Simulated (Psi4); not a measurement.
# TPSS/6-311+G(d,p) run of C3H2O (SMILES C#CC=O)

Aim: the vertical singlet–triplet gap of C3H2O at TPSS/6-311+G**, from 2 runs. 

The calculation is run with Psi4 1.11.

9 further runs of the same task are left out: 8 that didn't finish, 1 set aside as unsound or not needed.

**Experimental background.**

Propynal (HC≡C–CHO), free molecule: measured structure, rotational constants and dipole moment

Rotational spectroscopy gives the most precise data. A least-squares fit to Fourier-transform microwave and millimetre-wave lines of the main isotopologue in the gas phase, new lines being combined with literature ones, yields A = 68035.25798 ± 0.00032 MHz, B = 4826.223741 ± 0.000022 MHz and C = 4499.591856 ± 0.000023 MHz (S reduction, Iʳ representation) [2]. An earlier fit tabulated beside it differs by about 1 kHz in A and 0.1 kHz in B and C [2]. The constants belong to the ground vibrational state, and zero-point motion changes them by far more than these uncertainties, so constants computed from an equilibrium geometry need a vibrational correction before comparison.

Electron diffraction on the gas, analysed together with microwave data, gives the individual bond lengths and angles. A reference work lists these thermal-average (r_g) distances from a 1972 study: C≡C 1.211 ± 0.006 Å, C=O 1.214 ± 0.005 Å, C–C 1.4527 ± 0.0023 Å, acetylenic C–H 1.085 ± 0.007 Å and aldehyde C–H 1.130 ± 0.006 Å [1]. The C≡C and C=O lengths differ by less than their uncertainties, whereas the aldehyde C–H bond is clearly longer than the acetylenic one.

The angles from the same study refer to the zero-point average structure: C–C=O is 124.2 ± 0.2°, O=C–H 122.1 ± 0.8° and C≡C–C 178.6 ± 0.3° [1]. The chain is thus slightly bent, with the triple bond anti to C=O [1]. Because distances and angles are averaged differently, they do not form a single consistent geometry.

For the total electric dipole moment, a reference work gives 2.47 D [3], slightly above the usual value of about 2.4 D.

Sources

[1] a printed reference work, on gas-phase structures of small organic molecules
[2] "High Spectral Resolution Observations of Propynal (HCCCHO) towards TMC-1 from the GOTHAM Large Program on the Green Bank Telescope" (2024, arXiv:2409.16435)
[3] a printed reference work, on electric dipole moments of carbon-containing molecules

The runs below aren't set against these values.

### Step 1. The structure to begin with

C3H2O: 6 atoms, total charge 0, spin state singlet. As SMILES, `C#CC=O`. Geometry: relaxed at PBE0-D4/def2-TZVP.

Bond lengths: C1–C2 1.202 Å, C2–C3 1.444 Å, C3–O4 1.202 Å, C1–H5 1.066 Å, C3–H6 1.106 Å. Angles: C1–C2–C3 177.4°, C2–C3–O4 123.9°, C2–C1–H5 178.9°, C2–C3–H6 114.4°, O4–C3–H6 121.7°.

### Step 2. Energy and forces at TPSS/6-311+G(d,p)

input.in

```
memory 1600 mb

molecule molecule1 {
  0 1
  C     -0.362100     1.068300    -1.031800
  C     -0.096200     0.205600    -0.238600
  C      0.272800    -0.794900     0.734400
  O     -0.319100    -1.829900     0.889400
  H     -0.613300     1.822400    -1.741500
  H      1.160000    -0.535700     1.342000
  symmetry c1
}

set puream true
set e_convergence 1e-09
set d_convergence 1e-08
set scf_type pk
set dft_radial_points 99
set dft_spherical_points 590

energy_value, wavefunction = gradient('tpss/6-311+G**', return_wfn=True)
```

On the command line:

```bash
$ psi4 -n 1 input.in input.out
```

input.out, shortened:

```text
[...]
  Running in c1 symmetry.
[...]
  Nuclear repulsion =   89.271270824397206
[...]
  Multiplicity = 1
[...]
  Nalpha       = 14
  Nbeta        = 14
[...]
    Number of basis functions: 100
[...]
   @RKS iter   1:  -190.42230238123622   -3.72122e-01   7.93973e-03 DIIS/ADIIS
[...]
   @RKS iter  12:  -190.73442819711340   -1.96110e-12   4.62227e-09 DIIS
[...]
    Orbital Energies [Eh]
    ---------------------
    Doubly Occupied:
       1A    -18.900944     2A    -10.103652     3A    -10.023840
       4A    -10.014715     5A     -1.007558     6A     -0.741872
       7A     -0.634372     8A     -0.520272     9A     -0.479442
      10A     -0.418143    11A     -0.389403    12A     -0.289105
      13A     -0.285173    14A     -0.244217
[...]
  @RKS Final Energy:  -190.73442819711340
   => Energetics <=
    Nuclear Repulsion Energy =             89.2712708243972060
    One-Electron Energy =                -434.3750626339185601
    Two-Electron Energy =                 179.9371089426006165
    DFT Exchange-Correlation Energy =     -25.5677453301926754
    Empirical Dispersion Energy =           0.0000000000000000
    VV10 Nonlocal Energy =                  0.0000000000000000
    Total Energy =                       -190.7344281971134023
[...]
 Multipole Moments:
 ------------------------------------------------------------------------------------
     Multipole            Electronic (a.u.)      Nuclear  (a.u.)        Total (a.u.)
 ------------------------------------------------------------------------------------
 L = 1.  Multiply by 2.5417464519 to convert [e a0] to [Debye]
 Dipole X            :         -0.3771539            0.7469126            0.3697587
 Dipole Y            :         -0.9249015            1.9709284            1.0460269
 Dipole Z            :          0.2711010           -0.6274852           -0.3563842
 Magnitude           :                                                    1.1652912
[...]
  -Total Gradient:
     Atom            X                  Y                   Z
    ------   -----------------  -----------------  -----------------
       1        0.004470709675    -0.014582823561     0.013384105500
       2       -0.004169988094     0.011746332058    -0.011278025813
       3       -0.011918937952    -0.019830061972     0.002455073713
       4        0.013626041905     0.024140614712    -0.003768674188
       5        0.000305405698    -0.000519231335     0.000606779505
       6       -0.002311587513    -0.000948964927    -0.001401634852
[...]
```

Run time: 65 s. Hardware: 1 thread of Intel Xeon Platinum 8259CL at 2.50GHz (Skylake/Cascade Lake), shared host; peak memory 0.76 GiB.

### Step 3. The triplet: a single-point energy at UTPSS/6-311+G(d,p)

c3h2o_ase.py

```python
import numpy as np
from ase.calculators.psi4 import Psi4
from ase import Atoms

mol = Atoms(['C', 'C', 'C', 'O', 'H', 'H'], positions=[
    [-0.362100, 1.068300, -1.031800],
    [-0.096200, 0.205600, -0.238600],
    [0.272800, -0.794900, 0.734400],
    [-0.319100, -1.829900, 0.889400],
    [-0.613300, 1.822400, -1.741500],
    [1.160000, -0.535700, 1.342000],
])
calc = Psi4(atoms=mol, method='tpss', basis='6-311+G**', memory='1600MB', num_threads=1, charge=0, multiplicity=3, label='c3h2o', reference='uks')
calc.psi4.set_options({'puream': True, 'e_convergence': 1e-09, 'd_convergence': 1e-08, 'scf_type': 'pk', 'dft_radial_points': 99, 'dft_spherical_points': 590, 'maxiter': 100})
mol.calc = calc

print(f'energy: {mol.get_potential_energy():.6f} eV')
```

On the command line:

```bash
$ python c3h2o_ase.py
```

c3h2o.dat, shortened:

```text
[...]
  Running in c1 symmetry.
[...]
  Nuclear repulsion =   89.271270824397206
[...]
  Multiplicity = 3
[...]
  Nalpha       = 15
  Nbeta        = 13
[...]
    Number of basis functions: 100
[...]
   @UKS iter   1:  -190.24513019923006   -1.94950e-01   8.20417e-03 DIIS/ADIIS
[...]
   @UKS iter  16:  -190.61624008833857   -2.85070e-11   8.38196e-09 DIIS
[...]
   @S^2 Observed:                2.008984558E+00
[...]
    Orbital Energies [Eh]
    ---------------------
    Alpha Occupied:
       1A    -18.994097     2A    -10.076233     3A    -10.009672
       4A     -9.994383     5A     -1.084331     6A     -0.729145
       7A     -0.639075     8A     -0.536872     9A     -0.490336
      10A     -0.471404    11A     -0.435583    12A     -0.345441
      13A     -0.286144    14A     -0.271692    15A     -0.141330
    Alpha Virtual:
      16A     -0.021986    17A      0.008748    18A      0.019618
      19A      0.030252    20A      0.032696    21A      0.048725
      22A      0.059369    23A      0.082422    24A      0.089765
      25A      0.101570    26A      0.132014    27A      0.137888
[...]
  @UKS Final Energy:  -190.61624008833857
   => Energetics <=
    Nuclear Repulsion Energy =             89.2712708243972060
    One-Electron Energy =                -434.0059237125227583
    Two-Electron Energy =                 179.6856294079496479
    DFT Exchange-Correlation Energy =     -25.5672166081626777
    Empirical Dispersion Energy =           0.0000000000000000
    VV10 Nonlocal Energy =                  0.0000000000000000
    Total Energy =                       -190.6162400883385715
[...]
 Multipole Moments:
 ------------------------------------------------------------------------------------
     Multipole            Electronic (a.u.)      Nuclear  (a.u.)        Total (a.u.)
 ------------------------------------------------------------------------------------
 L = 1.  Multiply by 2.5417464519 to convert [e a0] to [Debye]
 Dipole X            :         -0.4004066            0.7469126            0.3465060
 Dipole Y            :         -1.7213575            1.9709284            0.2495709
 Dipole Z            :          0.7684497           -0.6274852            0.1409645
 Magnitude           :                                                    0.4496922
[...]
```

The script printed:

```text
energy: -5186.932092 eV
```

Run time: 1.8 min. Hardware: 1 thread of Intel Xeon Platinum 8259CL at 2.50GHz (Skylake/Cascade Lake), shared host; peak memory 0.78 GiB.

### Step 4. Summary of results

At TPSS/6-311+G**:

| quantity | value |
| --- | --- |
| singlet: total energy | -190.73443 Eh |
| singlet: dipole moment | 2.96 D |
| singlet: HOMO energy | -6.65 eV |
| singlet: LUMO energy | -3.10 eV |
| singlet: HOMO–LUMO gap | 3.55 eV |
| singlet: largest force on an atom | 1.439 eV/Å |
| triplet: total energy | -190.61624 Eh |
| triplet: dipole moment | 1.14 D |
| triplet: HOMO energy (highest over α and β) | -3.85 eV |
| triplet: ⟨S²⟩ | 2.009 |
| vertical energy of the triplet above the singlet | 3.216 eV |

What this shows: At this shape the triplet lies 3.22 eV (310 kJ/mol) above the singlet. The largest force (singlet) is 1.44 eV/Å: the shape isn't a stationary point for this species at this level.
